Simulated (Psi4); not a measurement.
# HNO2 (nitrous acid) at revPBE/def2-TZVP

Aim: the vertical singlet–triplet gap of HNO2 (nitrous acid) at revPBE/def2-TZVP, from 2 runs. 

The calculation is run with Psi4 1.11.

**What is known from experiment.**

Nitrous acid has planar trans and cis conformers, which need separate calculations. For the ideal gas at 0 K, a reference work gives formation enthalpies from the elements of $-17.37 \pm 0.32$ kcal/mol (trans) and $-16.85 \pm 0.32$ kcal/mol (cis) [1]. Another compilation gives $-78.66$ and $-76.57$ kJ/mol, respectively, for the gas [2]; these fit room temperature rather than 0 K, since the thermal shift makes the formation enthalpy more negative by roughly 6 kJ/mol. Both place trans lower, by $0.52$ kcal/mol [1] and $2.09$ kJ/mol [2]. Zero-point energy makes the 0 K formation enthalpies less negative than static reaction energies, by roughly 5 kcal/mol. The total dipole moment of the gas-phase cis conformer is compiled as $1.423$ D [4].

Infrared spectra were taken at 11 K in solid argon, on material sublimed from electron-irradiated ice and redeposited with the argon; both conformers were identified by comparison with literature band positions [3]. The trans lines include the O–H stretch at $3568.4$ cm$^{-1}$, the N=O stretch at $1688.1$ cm$^{-1}$ and, as the lower member of a close pair, the N–O–H bend at $1263.8$ cm$^{-1}$ [3]. For cis, the N=O stretch lies at $1632.8$ cm$^{-1}$ and the N–O stretch at $850.2$ cm$^{-1}$ [3]. These are anharmonic fundamentals of a molecule held in a matrix. A harmonic calculation should place the O–H stretch higher, by roughly 200 cm$^{-1}$, mostly through anharmonicity, with a smaller contribution from the lowering of this mode by argon.

Sources

[1] a printed reference work, on enthalpies of formation of small gas molecules
[2] a printed reference work, on thermochemical data and chemical exergy of inorganic compounds
[3] "VIZSLA -- Versatile Ice Zigzag Sublimation Setup for Laboratory Astrochemistry" (2021, arXiv:2107.00445)
[4] a printed reference work, on electric dipole moments of small molecules

The runs below aren't set against these values.

### 1 Starting point

HNO2: 4 atoms, total charge 0, spin state singlet. SMILES: `O=NO`. The coordinates come from a PBE0-D4/def2-TZVP relaxation.

Bond lengths: O1–N2 1.162 Å, N2–O3 1.397 Å, O3–H4 0.967 Å. Angles: O1–N2–O3 111.2°, N2–O3–H4 102.9°.

### 2 Energy and forces at revPBE/def2-TZVP

Contents of hno2.json:

```json
{
 "schema_name": "qcschema_input",
 "schema_version": 1,
 "molecule": {
  "schema_name": "qcschema_molecule",
  "schema_version": 2,
  "symbols": ["O", "N", "O", "H"],
  "geometry": [0.78168521, 0.08925176, 2.71602777, 0.60499582, -0.79255114, 0.71312595, -0.68530918, 0.82138836, -0.93097358, -0.70135295, -0.11808899, -2.49818014],
  "molecular_charge": 0,
  "molecular_multiplicity": 1,
  "fix_symmetry": "c1"
 },
 "driver": "gradient",
 "model": {
  "method": "revpbe",
  "basis": "def2-TZVP"
 },
 "keywords": {
  "puream": true,
  "e_convergence": 1e-09,
  "d_convergence": 1e-08,
  "scf_type": "pk",
  "dft_radial_points": 99,
  "dft_spherical_points": 590,
  "scf_properties": ["LOWDIN_CHARGES", "QUADRUPOLE", "WIBERG_LOWDIN_INDICES"]
 }
}
```

The run is started by

```console
$ psi4 --qcschema hno2.json -n 1 --memory 2200MB
```

stdout, cut to the lines that bear on the results:

```text
[...]
  Running in c1 symmetry.
[...]
  Nuclear repulsion =   70.553867082187708
[...]
  Multiplicity = 1
[...]
  Nalpha       = 12
  Nbeta        = 12
[...]
    Number of basis functions: 99
[...]
   @RKS iter   1:  -205.60742049606557   -1.38351e-01   6.62602e-03 DIIS/ADIIS
[...]
   @RKS iter  11:  -205.75142930994289   -5.37170e-12   5.40146e-09 DIIS
[...]
    Orbital Energies [Eh]
    ---------------------
    Doubly Occupied:
       1A    -18.833571     2A    -18.833410     3A    -14.162748
       4A     -1.147306     5A     -0.984543     6A     -0.627730
       7A     -0.515872     8A     -0.465746     9A     -0.456415
      10A     -0.366438    11A     -0.313810    12A     -0.233232
[...]
  @RKS Final Energy:  -205.75142930994289
   => Energetics <=
    Nuclear Repulsion Energy =             70.5538670821877076
    One-Electron Energy =                -421.2136074590114845
    Two-Electron Energy =                 169.2211314654199441
    DFT Exchange-Correlation Energy =     -24.3128203985390563
    Empirical Dispersion Energy =           0.0000000000000000
    VV10 Nonlocal Energy =                  0.0000000000000000
    Total Energy =                       -205.7514293099428926
[...]
 Multipole Moments:
 ------------------------------------------------------------------------------------
     Multipole            Electronic (a.u.)      Nuclear  (a.u.)        Total (a.u.)
 ------------------------------------------------------------------------------------
 L = 1.  Multiply by 2.5417464519 to convert [e a0] to [Debye]
 Dipole X            :          0.3318169           -0.4475488           -0.1157319
 Dipole Y            :         -0.1580276           -0.0906441           -0.2486717
 Dipole Z            :          0.8371083           -1.6187798           -0.7816715
 Magnitude           :                                                    0.8283971
 L = 2.  Multiply by 1.3450342976 to convert [e a0^2] to [Debye ang]
 Quadrupole XX       :        -23.1221876           10.9357497          -12.1864379
 Quadrupole XY       :          8.2941029           -7.5074382            0.7866647
[...]
  -Total Gradient:
     Atom            X                  Y                   Z
    ------   -----------------  -----------------  -----------------
       1       -0.004364801554    -0.014382034845    -0.037546317546
       2       -0.010607609605     0.032145174723     0.016913421336
       3        0.014931944858    -0.024073322906     0.010327163157
       4        0.000042474019     0.006309128151     0.010310639806
[...]
```

The result, in JSON:

```text
{
 "driver": "gradient",
 "model": {
  "method": "revpbe",
  "basis": "def2-TZVP"
 },
 "success": true,
 "return_result": [-0.004364801553554239, -0.01438203484484829, -0.03754631754580251, -0.010607609604952675, 0.03214517472341394, 0.016913421335715995, 0.014931944857977983, -0.02407332290640468, 0.010327163156651123, 4.247401915926513e-05, 0.006309128150751631, 0.010310639805880262],
 "properties": {
  "calcinfo_nbasis": 99,
  "calcinfo_nmo": 99,
  "calcinfo_nalpha": 12,
  "calcinfo_nbeta": 12,
  "calcinfo_natom": 4,
  "nuclear_repulsion_energy": 70.55386708218771,
  "return_energy": -205.7514293099429,
  "return_gradient": [-0.004364801553554239, -0.01438203484484829, -0.03754631754580251, -0.010607609604952675, 0.03214517472341394, 0.016913421335715995, 0.014931944857977983, -0.02407332290640468, 0.010327163156651123, 4.247401915926513e-05, 0.006309128150751631, 0.010310639805880262],
  "scf_one_electron_energy": -421.2136074590115,
  "scf_two_electron_energy": 169.22113146541994,
  "scf_xc_energy": -24.312820398539056,
  "scf_dipole_moment": [-0.1157319032634801, -0.24867173671100912, -0.7816714629637691],
  "scf_total_energy": -205.7514293099429,
  "scf_total_gradient": [-0.004364801553554239, -0.01438203484484829, -0.03754631754580251, -0.010607609604952675, 0.03214517472341394, 0.016913421335715995, 0.014931944857977983, -0.02407332290640468, 0.010327163156651123, 4.247401915926513e-05, 0.006309128150751631, 0.010310639805880262],
  "scf_iterations": 11
 }
}
```

Run time: 9 s. Hardware: 1 thread of AMD EPYC 9R45 (Zen 5), shared host; peak memory 0.95 GiB.

### 3 The triplet at the same level

Contents of input.inp:

```
memory 2200 MB

molecule mol {
  0 3
  O
  N 1 1.161832
  O 2 1.397344 1 111.21317
  H 3 0.966964 2 102.94714 1 -179.99954
  symmetry c1
  no_reorient
  no_com
}

set basis def2-TZVP
set reference uks
set puream true
set e_convergence 1e-09
set d_convergence 1e-08
set scf_type pk
set dft_radial_points 99
set dft_spherical_points 590
set maxiter 100

e_tot = gradient('revpbe')
```

The run is started by

```console
$ psi4 input.inp input.out -n 1
```

input.out, cut to the lines that bear on the results:

```text
[...]
  Running in c1 symmetry.
[...]
  Nuclear repulsion =   70.553842733115431
[...]
  Multiplicity = 3
[...]
  Nalpha       = 13
  Nbeta        = 11
[...]
    Number of basis functions: 99
[...]
   @UKS iter   1:  -205.54277338550150   -7.37053e-02   5.72060e-03 ADIIS/DIIS
[...]
   @UKS iter  12:  -205.65604265006021   -1.04023e-11   8.65237e-09 DIIS
[...]
   @S^2 Observed:                2.004101083E+00
[...]
  @UKS Final Energy:  -205.65604265006021
   => Energetics <=
    Nuclear Repulsion Energy =             70.5538427331154310
    One-Electron Energy =                -421.2285426796653383
    Two-Electron Energy =                 169.3733779086053062
    DFT Exchange-Correlation Energy =     -24.3547206121155781
    Empirical Dispersion Energy =           0.0000000000000000
    VV10 Nonlocal Energy =                  0.0000000000000000
    Total Energy =                       -205.6560426500602148
[...]
 Multipole Moments:
 ------------------------------------------------------------------------------------
     Multipole            Electronic (a.u.)      Nuclear  (a.u.)        Total (a.u.)
 ------------------------------------------------------------------------------------
 L = 1.  Multiply by 2.5417464519 to convert [e a0] to [Debye]
 Dipole X            :          0.0000019           -0.0000069           -0.0000051
 Dipole Y            :          0.5298212           -0.6550151           -0.1251939
 Dipole Z            :         -0.6571845            1.5491681            0.8919836
 Magnitude           :                                                    0.9007265
[...]
  -Total Gradient:
     Atom            X                  Y                   Z
    ------   -----------------  -----------------  -----------------
       1       -0.000000035049    -0.025576011141     0.127748469942
       2        0.000000024224    -0.004650969250    -0.091218892091
       3       -0.000000033655     0.029214666917    -0.024886131800
       4        0.000000044233     0.001016160780    -0.011648536482
[...]
```

It took 13 s on 1 thread of AMD EPYC 9R45 (Zen 5), shared host; peak memory 0.95 GiB.

### 4 Outcome

Level: revPBE/def2-TZVP.

| quantity | value |
| --- | --- |
| singlet: total energy | -205.75143 Eh |
| singlet: dipole moment | 2.11 D |
| singlet: HOMO energy | -6.35 eV |
| singlet: LUMO energy | -3.18 eV |
| singlet: HOMO–LUMO gap | 3.17 eV |
| singlet: largest force on an atom | 2.080 eV/Å |
| triplet: total energy | -205.65604 Eh |
| triplet: dipole moment | 2.29 D |
| triplet: HOMO energy (highest over α and β) | -3.56 eV |
| triplet: ⟨S²⟩ | 2.004 |
| triplet: largest force on an atom | 6.699 eV/Å |
| vertical energy of the triplet above the singlet | 2.596 eV |

At this shape the triplet lies 2.60 eV (250 kJ/mol) above the singlet. The largest force (singlet) is 2.08 eV/Å: the shape isn't a stationary point for this species at this level.
